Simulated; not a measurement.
# Fe (bcc): from the first guess to the electronic structure

Aim: bring Fe (bcc) to zero pressure, then compute its bands, density of states and charges.

Method: DFT HSE06, scalar-relativistic, plane waves, PAW (the target; the first runs use scalar-relativistic PBE).

**Measured values to compare with.**

The phase is α-iron, space group Im-3m, stable at ambient pressure up to 911 °C and ferromagnetic below its Curie point. Values from reference works are called compiled below; they set the scale and are not fine tests.

The lattice constant is 2.83873 ± 0.00010 Å at room temperature and 4.2 GPa, from Rietveld refinement of neutron diffraction [2]. The bcc iron had formed by decomposition of a deuteride and made up just under half of the sample by mass [2]. A calculation should be compared at that pressure, since the lattice constant is larger at ambient pressure. In a 44 nm epitaxial film on MgO(001), EXAFS gives a nearest-neighbour distance of 2.467 ± 0.004 Å, with a general statistical error of 0.01 Å for such distances [5]. This is slightly below the usual bulk distance at ambient pressure.

The compiled room-temperature elastic constants are C₁₁ = 237, C₁₂ = 141 and C₄₄ = 116 GPa [1]. Polycrystalline iron has a Young's modulus of 213 GPa and a shear modulus of 83 GPa [8], which call for an orientational average of the calculated constants.

The compiled cohesive energy is 4.28 eV per atom at 0 K, relative to neutral ground-state atoms [7]. The α–γ transition at 911 °C takes up 0.90 kJ/mol [12]. It starts from paramagnetic iron, as the Curie point is 770 °C [10], so it does not measure the energy difference between ferromagnetic bcc and fcc iron at zero kelvin.

The same neutron refinement gives a moment of 2.1 ± 1.1 μB per atom [2], too uncertain to test a calculation; the usual value is roughly 2.2 μB. The compiled hyperfine field, from ⁵⁷Fe Mössbauer spectroscopy at 298 K, has a magnitude of 33.04 ± 0.03 T [3]; its sign is negative. The compiled spin-wave stiffness is 281 meV Å², one of several literature values between 266 and 310 meV Å² listed there [11], and the anisotropy constant K₁ is 4.8 × 10⁴ J/m³ at room temperature [9].

Low-temperature calorimetry gives a compiled electronic specific heat coefficient of 5.0 mJ/(mol K²) and a Debye temperature of 464 K [6]. The former includes many-body enhancement and so exceeds what the bare band density of states gives.

Valence-band photoemission at normal emission from epitaxial Fe on ZnSe(001) shows overlapping structures 0.3 and 0.8 eV below the Fermi level, and a further peak at 2.6 eV that is clear above two monolayers [13]. Earlier work on bulk Fe(001), quoted there, places the majority-spin features near Γ at 0.7 and 2.3 eV, and assigns a feature at 0.3 eV to minority spin [13]. Angular integration and photon energy may account for part of the difference. These are peak positions, not exact band energies at Γ, and correlation narrows the measured d bands relative to Kohn–Sham bands.

For the pure metal, the Fe 2p₃/₂ binding energy and the L₃ absorption edge both lie at 707.2 ± 0.1 eV [4]. Both involve a core hole, so neither should be compared with a ground-state core eigenvalue.

Sources

[1] a printed reference work, on elastic constants and waves in cubic crystals
[2] "Hexagonal Close-packed Iron Hydride behind the Conventional Phase Diagram" (2019, doi:10.1038/s41598-019-48817-7)
[3] a printed reference work, on Moessbauer parameters of iron-bearing minerals
[4] "Chemical Interaction and Electronic Structure in a Compositionally Complex Alloy: a Case Study by means of X-ray Absorption and X-ray Photoelectron Spectroscopy" (2020, arXiv:2009.11398)
[5] "Crystal structure and local ordering in epitaxial Fe$_{100-x}$Ga$_x$/MgO(001) films" (2018, arXiv:1802.08740)
[6] a printed reference work, on low temperature specific heats of metals
[7] a printed reference work, on covalent crystals and cohesive energies of elements
[8] a printed reference work, on elastic moduli of polycrystals and temperature coefficients
[9] a printed reference work, on magnetic properties of transition metals for spintronics
[10] a printed reference work, on magnetic properties of alloys, antiferromagnets and ferromagnetic elements
[11] a printed reference work, on exchange stiffness and micromagnetic parameters of ferromagnets
[12] a printed reference work, on enthalpies of phase change and heat capacities
[13] "Interface bonding of a ferromagnetic/semiconductor junction : a photoemission study of Fe/ZnSe(001)" (2006, arXiv:cond-mat/0601710)

The values used for the comparison:

From a printed reference work, textbook, for a bulk crystal of Fe at 298 K: lattice constant a 2.866 Å.

How close the calculation comes is told below.

## (1) The starting structure

The structure is cubic, space group Im-3m (No. 229). Conventional cell: a = 2.870 Å, b = 2.870 Å, c = 2.870 Å, α = 90.00°, β = 90.00°, γ = 90.00°. Around Fe (site symmetry m-3m) lie 8 Fe at 2.49 Å.

As a file:

```cif
data_structure
_symmetry_space_group_name_H-M 'Im-3m'
_symmetry_Int_Tables_number 229
_cell_length_a 2.8700
_cell_length_b 2.8700
_cell_length_c 2.8700
_cell_angle_alpha 90.000
_cell_angle_beta 90.000
_cell_angle_gamma 90.000
_cell_volume 23.64
loop_
_atom_site_label
_atom_site_type_symbol
_atom_site_symmetry_multiplicity
_atom_site_Wyckoff_symbol
_atom_site_fract_x
_atom_site_fract_y
_atom_site_fract_z
_atom_site_occupancy
Fe1 Fe 2 a 0.00000 0.00000 0.00000 1
```

The moments start at Fe 2.50 μB.

## (2) The first run (PBE, 10×10×10 mesh)

input.yaml reads:

```yaml
crystal:
  lattice:
    - [-1.435, 1.435, 1.435]
    - [1.435, -1.435, 1.435]
    - [1.435, 1.435, -1.435]
  atoms:
    - { symbol: Fe, position: [0.0, 0.0, 0.0], spin: 2.5 }
basis:
  ecutwfc: 420
  ecutrho_ratio: 4
kpoints:
  mp_grid: { grid: [10, 10, 10] }
hamiltonian:
  xc: pbe
scf:
  occupations: { method: gaussian, width: 0.05 }
output:
  forces: true
  stress: true
  eigenvalues: true
  populations: true
magnetization:
  spin_polarized: true
```

The log of the run, shortened:

```text
Warning: RAYON_NUM_THREADS=4 ignored (pool sized by the plan → 4); use --threads N
[...]
Pseudopotentials: kind: paw
Pseudopotential: Fe, paw, valence charge 16, recommended cutoff 420 eV (normal), Fe.paw
Functional definition: PBE
[...]
Crystal: 1 atoms, lattice volume = 11.820 Å³
Basis set: ecut = 420 eV, 225 PW (Γ), exchange–correlation on 36×36×36 points (8 copies of the dense FFT grid, shifted against one another)
Bands: 14, of which v1, the nominal top of the filled ones, is band 8 counted from 1 (7 counted from 0)
Symmetry: 48 space group operations
Space group: Im-3m (ITA 229), of the structure as read, at distance tolerance 2.3e-5 Å
Magnetic group: BNS 229.140 (UNI 1642), of the structure as read, at distance tolerance 2.3e-5 Å
k-points: 47 of 1000
[...]
Starting moments: Σ|m| = 2.5 μB on 1 of 1 site
[...]
SCF iter   1: F=—  HF=-4480.550056 eV  |F-HF|=—  |Δ(HF+E_count)|=         —  Δρ=7.83e-2 (↑7.83e-2 ↓7.04e-2)  dr2=1.52e0  dr2_m=8.33e-2  M=2.120 μB ∫|m|=2.155 μB  β_m=0.30  ethr=3.10e-3  ⟨swp⟩=4.5  Hψ=6159  notcnv=0
[...]
SCF iter  10: F=-4480.477563 eV  HF=-4480.477563 eV  |F-HF|=4.09e-11  |Δ(HF+E_count)|=   1.96e-9  Δρ=1.28e-6 (↑8.16e-7 ↓1.28e-6)  dr2=2.80e-11  dr2_m=9.33e-11  M=2.144 μB ∫|m|=2.290 μB  ethr=8.52e-11  ⟨swp⟩=5.3  Hψ=4994  notcnv=0
[...]
SCF converged after 10 iterations
Magnetization: 2.1438 μB (9.0719 up, 6.9281 down)
Absolute magnetization: 2.2899 μB (∫|ρ↑−ρ↓|, with the PAW one-centre terms)
Spin contamination: 0.0419 ħ² per cell (⟨S²⟩ above its minimum at these occupations)
Per-site moments (μB) at R_I (Å): [(2.208883127029294, 1.0252658249053024)]
Free energy (F): -4480.477563 eV
[...]
E sigma→0 (E₀):  -4480.476634 eV
Entropy (-TS):   -0.001858 eV (-1.858 meV/atom)
Fermi energy:    17.629394 eV
[...]
--- Forces (eV/Å), atoms counted from 1 ---
  atom   1  Fe    -0.00000000    -0.00000000    -0.00000000
[...]
--- Stress (GPa, compression-positive) ---
       -8.677482      -0.000000       0.000000
       -0.000000      -8.677482      -0.000000
       -0.000000      -0.000000      -8.677482
  P = ⅓ Tr σ = -8.6775 GPa (-86.775 kbar)
--- Band table (eV; the first three rows and the last of 94) ---
  k-point 0 ↑: bands = ["-70.3873", "-36.2111", "-36.2111", "-36.2111", "9.3703", "15.4392", "15.4392", "15.4392", "16.5596", "16.5596", "41.6908", "41.6908", "41.6908", "46.8772"]
[...]
--- Löwdin populations: 1 site ---
  site symbol       q [e]    m [muB]
     0     Fe     15.7722     2.2238
  spilling = 0.014237 (of n_electrons = 16.000000)
```

It took 1.2 s on 4 threads of an Arm CPU, shared host; peak memory 0.27 GiB.

Read off: volume 11.820 Å³/atom, pressure -8.68 GPa, metallic, moments in the atoms' spheres Fe 2.21 μB.

## (3) Stepping to 11.136 Å³/atom (PBE, 10×10×10 mesh)

input.yaml, as its differences from that of step 2:

```diff
@@ -2,7 +2,7 @@
   lattice:
-    - [-1.435, 1.435, 1.435]
-    - [1.435, -1.435, 1.435]
-    - [1.435, 1.435, -1.435]
+    - [-1.4067770364, 1.4067770364, 1.4067770364]
+    - [1.4067770364, -1.4067770364, 1.4067770364]
+    - [1.4067770364, 1.4067770364, -1.4067770364]
   atoms:
-    - { symbol: Fe, position: [0.0, 0.0, 0.0], spin: 2.5 }
+    - { symbol: Fe, position: [0.0, 0.0, 0.0], spin: 2.43 }
 basis:
```

The log of the run, shortened:

```text
Warning: RAYON_NUM_THREADS=4 ignored (pool sized by the plan → 4); use --threads N
[...]
[... 3 set-up lines as earlier in the session ...]
[...]
Crystal: 1 atoms, lattice volume = 11.136 Å³
Basis set: ecut = 420 eV, 225 PW (Γ), exchange–correlation on 36×36×36 points (8 copies of the dense FFT grid, shifted against one another)
Bands: 14, of which v1, the nominal top of the filled ones, is band 8 counted from 1 (7 counted from 0)
[... 1 set-up line as earlier in the session ...]
Space group: Im-3m (ITA 229), of the structure as read, at distance tolerance 2.2e-5 Å
Magnetic group: BNS 229.140 (UNI 1642), of the structure as read, at distance tolerance 2.2e-5 Å
k-points: 47 of 1000
[...]
Starting moments: Σ|m| = 2.43 μB on 1 of 1 site
[...]
Absolute magnetization: 2.2545 μB (∫|ρ↑−ρ↓|, with the PAW one-centre terms)
Spin contamination: 0.0357 ħ² per cell (⟨S²⟩ above its minimum at these occupations)
Per-site moments (μB) at R_I (Å): [(2.18255472661088, 1.0051013370609636)]
Free energy (F): -4480.490011 eV
[...]
E sigma→0 (E₀):  -4480.489100 eV
Entropy (-TS):   -0.001824 eV (-1.824 meV/atom)
Fermi energy:    19.055663 eV
[...]
--- Forces (eV/Å), atoms counted from 1 ---
  atom   1  Fe    -0.00000000     0.00000000    -0.00000000
[...]
--- Stress (GPa, compression-positive) ---
        3.698677       0.000000       0.000000
        0.000000       3.698677       0.000000
       -0.000000      -0.000000       3.698677
  P = ⅓ Tr σ = 3.6987 GPa (36.987 kbar)
--- Band table (eV; the first three rows and the last of 94) ---
  k-point 0 ↑: bands = ["-69.0983", "-34.8746", "-34.8746", "-34.8746", "10.3570", "16.6630", "16.6630", "16.6630", "17.9236", "17.9236", "43.5401", "43.5401", "43.5401", "49.1582"]
[...]
--- Löwdin populations: 1 site ---
  site symbol       q [e]    m [muB]
     0     Fe     15.7783     2.2036
  spilling = 0.013853 (of n_electrons = 16.000000)
```

Run time: 0.65 s. Hardware: 4 threads of an Arm CPU, shared host; peak memory 0.27 GiB.

This gives: volume 11.136 Å³/atom, pressure 3.70 GPa, metallic, moments in the atoms' spheres Fe 2.18 μB.

## (4) Stepping to 11.318 Å³/atom (PBE, 10×10×10 mesh)

input.yaml reads:

```yaml
crystal:
  lattice:
    - [-1.4143928708, 1.4143928708, 1.4143928708]
    - [1.4143928708, -1.4143928708, 1.4143928708]
    - [1.4143928708, 1.4143928708, -1.4143928708]
  atoms:
    - { symbol: Fe, position: [0.0, 0.0, 0.0], spin: 2.4 }
basis:
  ecutwfc: 420
  ecutrho_ratio: 4
kpoints:
  mp_grid: { grid: [10, 10, 10] }
hamiltonian:
  xc: pbe
scf:
  occupations: { method: gaussian, width: 0.05 }
output:
  forces: true
  stress: true
  eigenvalues: true
  populations: true
magnetization:
  spin_polarized: true
```

The log of the run, shortened:

```text
Warning: RAYON_NUM_THREADS=4 ignored (pool sized by the plan → 4); use --threads N
[...]
[... 3 set-up lines as earlier in the session ...]
[...]
Crystal: 1 atoms, lattice volume = 11.318 Å³
Basis set: ecut = 420 eV, 225 PW (Γ), exchange–correlation on 36×36×36 points (8 copies of the dense FFT grid, shifted against one another)
Bands: 14, of which v1, the nominal top of the filled ones, is band 8 counted from 1 (7 counted from 0)
[... 2 set-up lines as earlier in the session ...]
Magnetic group: BNS 229.140 (UNI 1642), of the structure as read, at distance tolerance 2.2e-5 Å
k-points: 47 of 1000
[...]
Starting moments: Σ|m| = 2.4 μB on 1 of 1 site
[...]
Absolute magnetization: 2.2607 μB (∫|ρ↑−ρ↓|, with the PAW one-centre terms)
Spin contamination: 0.0372 ħ² per cell (⟨S²⟩ above its minimum at these occupations)
Per-site moments (μB) at R_I (Å): [(2.1865866021360674, 1.0105426295616313)]
Free energy (F): -4480.492018 eV
[...]
E sigma→0 (E₀):  -4480.491100 eV
Entropy (-TS):   -0.001837 eV (-1.837 meV/atom)
Fermi energy:    18.658877 eV
[...]
--- Forces (eV/Å), atoms counted from 1 ---
  atom   1  Fe    -0.00000000     0.00000000    -0.00000000
[...]
--- Stress (GPa, compression-positive) ---
       -0.112061      -0.000000       0.000000
        0.000000      -0.112061       0.000000
       -0.000000      -0.000000      -0.112061
  P = ⅓ Tr σ = -0.1121 GPa (-1.121 kbar)
--- Band table (eV; the first three rows and the last of 94) ---
  k-point 0 ↑: bands = ["-69.4552", "-35.2453", "-35.2453", "-35.2453", "10.0817", "16.3241", "16.3241", "16.3241", "17.5461", "17.5461", "43.0300", "43.0300", "43.0300", "48.5283"]
[...]
--- Löwdin populations: 1 site ---
  site symbol       q [e]    m [muB]
     0     Fe     15.7767     2.2057
  spilling = 0.013956 (of n_electrons = 16.000000)
```

It took 0.64 s on 4 threads of an Arm CPU, shared host; peak memory 0.27 GiB.

Read off: volume 11.318 Å³/atom, pressure -0.11 GPa, a metal on this mesh, moments in the atoms' spheres Fe 2.19 μB.

## (5) First run at HSE06

input.yaml, as its differences from that of step 4:

```diff
@@ -6,3 +6,3 @@
   atoms:
-    - { symbol: Fe, position: [0.0, 0.0, 0.0], spin: 2.4 }
+    - { symbol: Fe, position: [0.0, 0.0, 0.0], spin: 2.5 }
 basis:
@@ -13,3 +13,3 @@
 hamiltonian:
-  xc: pbe
+  xc: hse06
 scf:
```

The log of the run, shortened:

```text
Warning: output.stress: scf.convergence.dr2_threshold = 1e-7 eV (the SCF's general default) is looser than the 1e-10 eV advised for a printed stress (1e-10 eV for each atom of the cell: 1). What an SCF threshold leaves in a stress goes as its square root, and in the free energy as the [...]
Warning: output.stress: scf.exx.energy_threshold = 1e-6 eV is looser than the 1e-8 eV advised for a stress under a hybrid functional (1e-8 eV for each atom of the cell: 1). Every SCF of the exchange loop can meet its threshold on dr2 while the loop round them stops early: no threshold on [...]
Warning: RAYON_NUM_THREADS=4 ignored (pool sized by the plan → 4); use --threads N
[...]
[... 2 set-up lines as earlier in the session ...]
Functional definition: HSE06
[...]
Crystal: 1 atoms, lattice volume = 11.318 Å³
Basis set: ecut = 420 eV, 225 PW (Γ), exchange–correlation on 36×36×36 points (8 copies of the dense FFT grid, shifted against one another)
Bands: 14, of which v1, the nominal top of the filled ones, is band 8 counted from 1 (7 counted from 0)
[... 1 set-up line as earlier in the session ...]
[...]
hybrid SCF converged: 3 outer / 16 inner (+13 warm-up), last move |dexx| = 7.88e-8 eV, tail = 1.60e-9 eV
Magnetization: 2.8100 μB (9.4050 up, 6.5950 down)
Absolute magnetization: 3.2415 μB (∫|ρ↑−ρ↓|, with the PAW one-centre terms)
Spin contamination: 0.1870 ħ² per cell (⟨S²⟩ above its minimum at these occupations)
Per-site moments (μB) at R_I (Å): [(3.0146556504084248, 1.0105426295616313)]
Free energy (F): -4478.998912 eV
Frozen-core exchange: fock
[...]
E sigma→0 (E₀):  -4478.998766 eV
Entropy (-TS):   -0.000292 eV (-0.292 meV/atom)
Fermi energy:    18.798510 eV
[...]
--- Forces (eV/Å), atoms counted from 1 ---
  atom   1  Fe    -0.00000000     0.00000000    -0.00000000
[...]
--- Stress (GPa, compression-positive) ---
       16.533851      -0.000000      -0.000000
       -0.000000      16.533851       0.000000
        0.000000       0.000000      16.533851
  P = ⅓ Tr σ = 16.5339 GPa (165.339 kbar)
--- Band table (eV; the first three rows and the last of 94) ---
  k-point 0 ↑: bands = ["-76.1813", "-40.5101", "-40.5101", "-40.5101", "8.9905", "13.6840", "13.6840", "13.6840", "15.0079", "15.0079", "44.1736", "44.1736", "44.1736", "49.9819"]
[...]
--- Löwdin populations: 1 site ---
  site symbol       q [e]    m [muB]
     0     Fe     15.7193     3.0051
  spilling = 0.017546 (of n_electrons = 16.000000)
```

Wall time 20 s (4 threads of an Arm CPU, shared host); peak memory 1.1 GiB.

Result: volume 11.318 Å³/atom, pressure 16.53 GPa, no gap, moments in the atoms' spheres Fe 3.01 μB.

## (6) Next volume: 12.566 Å³/atom

input.yaml reads:

```yaml
crystal:
  lattice:
    - [-1.4645599294, 1.4645599294, 1.4645599294]
    - [1.4645599294, -1.4645599294, 1.4645599294]
    - [1.4645599294, 1.4645599294, -1.4645599294]
  atoms:
    - { symbol: Fe, position: [0.0, 0.0, 0.0], spin: 3.32 }
basis:
  ecutwfc: 420
  ecutrho_ratio: 4
kpoints:
  mp_grid: { grid: [10, 10, 10] }
hamiltonian:
  xc: hse06
scf:
  occupations: { method: gaussian, width: 0.05 }
output:
  forces: true
  stress: true
  eigenvalues: true
  populations: true
magnetization:
  spin_polarized: true
```

The log of the run, shortened:

```text
Warning: output.stress: scf.convergence.dr2_threshold = 1e-7 eV (the SCF's general default) is looser than the 1e-10 eV advised for a printed stress (1e-10 eV for each atom of the cell: 1). What an SCF threshold leaves in a stress goes as its square root, and in the free energy as the [...]
Warning: output.stress: scf.exx.energy_threshold = 1e-6 eV is looser than the 1e-8 eV advised for a stress under a hybrid functional (1e-8 eV for each atom of the cell: 1). Every SCF of the exchange loop can meet its threshold on dr2 while the loop round them stops early: no threshold on [...]
Warning: RAYON_NUM_THREADS=4 ignored (pool sized by the plan → 4); use --threads N
[...]
[... 3 set-up lines as earlier in the session ...]
[...]
Crystal: 1 atoms, lattice volume = 12.566 Å³
Basis set: ecut = 420 eV, 225 PW (Γ), exchange–correlation on 36×36×36 points (8 copies of the dense FFT grid, shifted against one another)
Bands: 14, of which v1, the nominal top of the filled ones, is band 8 counted from 1 (7 counted from 0)
[... 1 set-up line as earlier in the session ...]
[...]
hybrid SCF converged: 3 outer / 19 inner (+16 warm-up), last move |dexx| = 6.81e-8 eV, tail = 1.20e-9 eV
Magnetization: 2.8100 μB (9.4050 up, 6.5950 down)
Absolute magnetization: 3.3451 μB (∫|ρ↑−ρ↓|, with the PAW one-centre terms)
Spin contamination: 0.2296 ħ² per cell (⟨S²⟩ above its minimum at these occupations)
Per-site moments (μB) at R_I (Å): [(3.060082680125914, 1.046385535985744)]
Free energy (F): -4479.036391 eV
Frozen-core exchange: fock
[...]
E sigma→0 (E₀):  -4479.036259 eV
Entropy (-TS):   -0.000264 eV (-0.264 meV/atom)
Fermi energy:    16.786724 eV
[...]
--- Forces (eV/Å), atoms counted from 1 ---
  atom   1  Fe    -0.00000000     0.00000000     0.00000000
[...]
--- Stress (GPa, compression-positive) ---
       -4.815521       0.000000       0.000000
        0.000000      -4.815521       0.000000
        0.000000       0.000000      -4.815521
  P = ⅓ Tr σ = -4.8155 GPa (-48.155 kbar)
--- Band table (eV; the first three rows and the last of 94) ---
  k-point 0 ↑: bands = ["-78.3862", "-42.7962", "-42.7962", "-42.7962", "7.4689", "11.5943", "11.5943", "11.5943", "12.6727", "12.6727", "41.0163", "41.0163", "41.0163", "46.0473"]
[...]
--- Löwdin populations: 1 site ---
  site symbol       q [e]    m [muB]
     0     Fe     15.6984     3.0343
  spilling = 0.018848 (of n_electrons = 16.000000)
```

It took 23 s on 4 threads of an Arm CPU, shared host; peak memory 1.2 GiB.

In short: volume 12.566 Å³/atom, pressure -4.82 GPa, no gap, moments in the atoms' spheres Fe 3.06 μB.

[end of part 1 of 2]
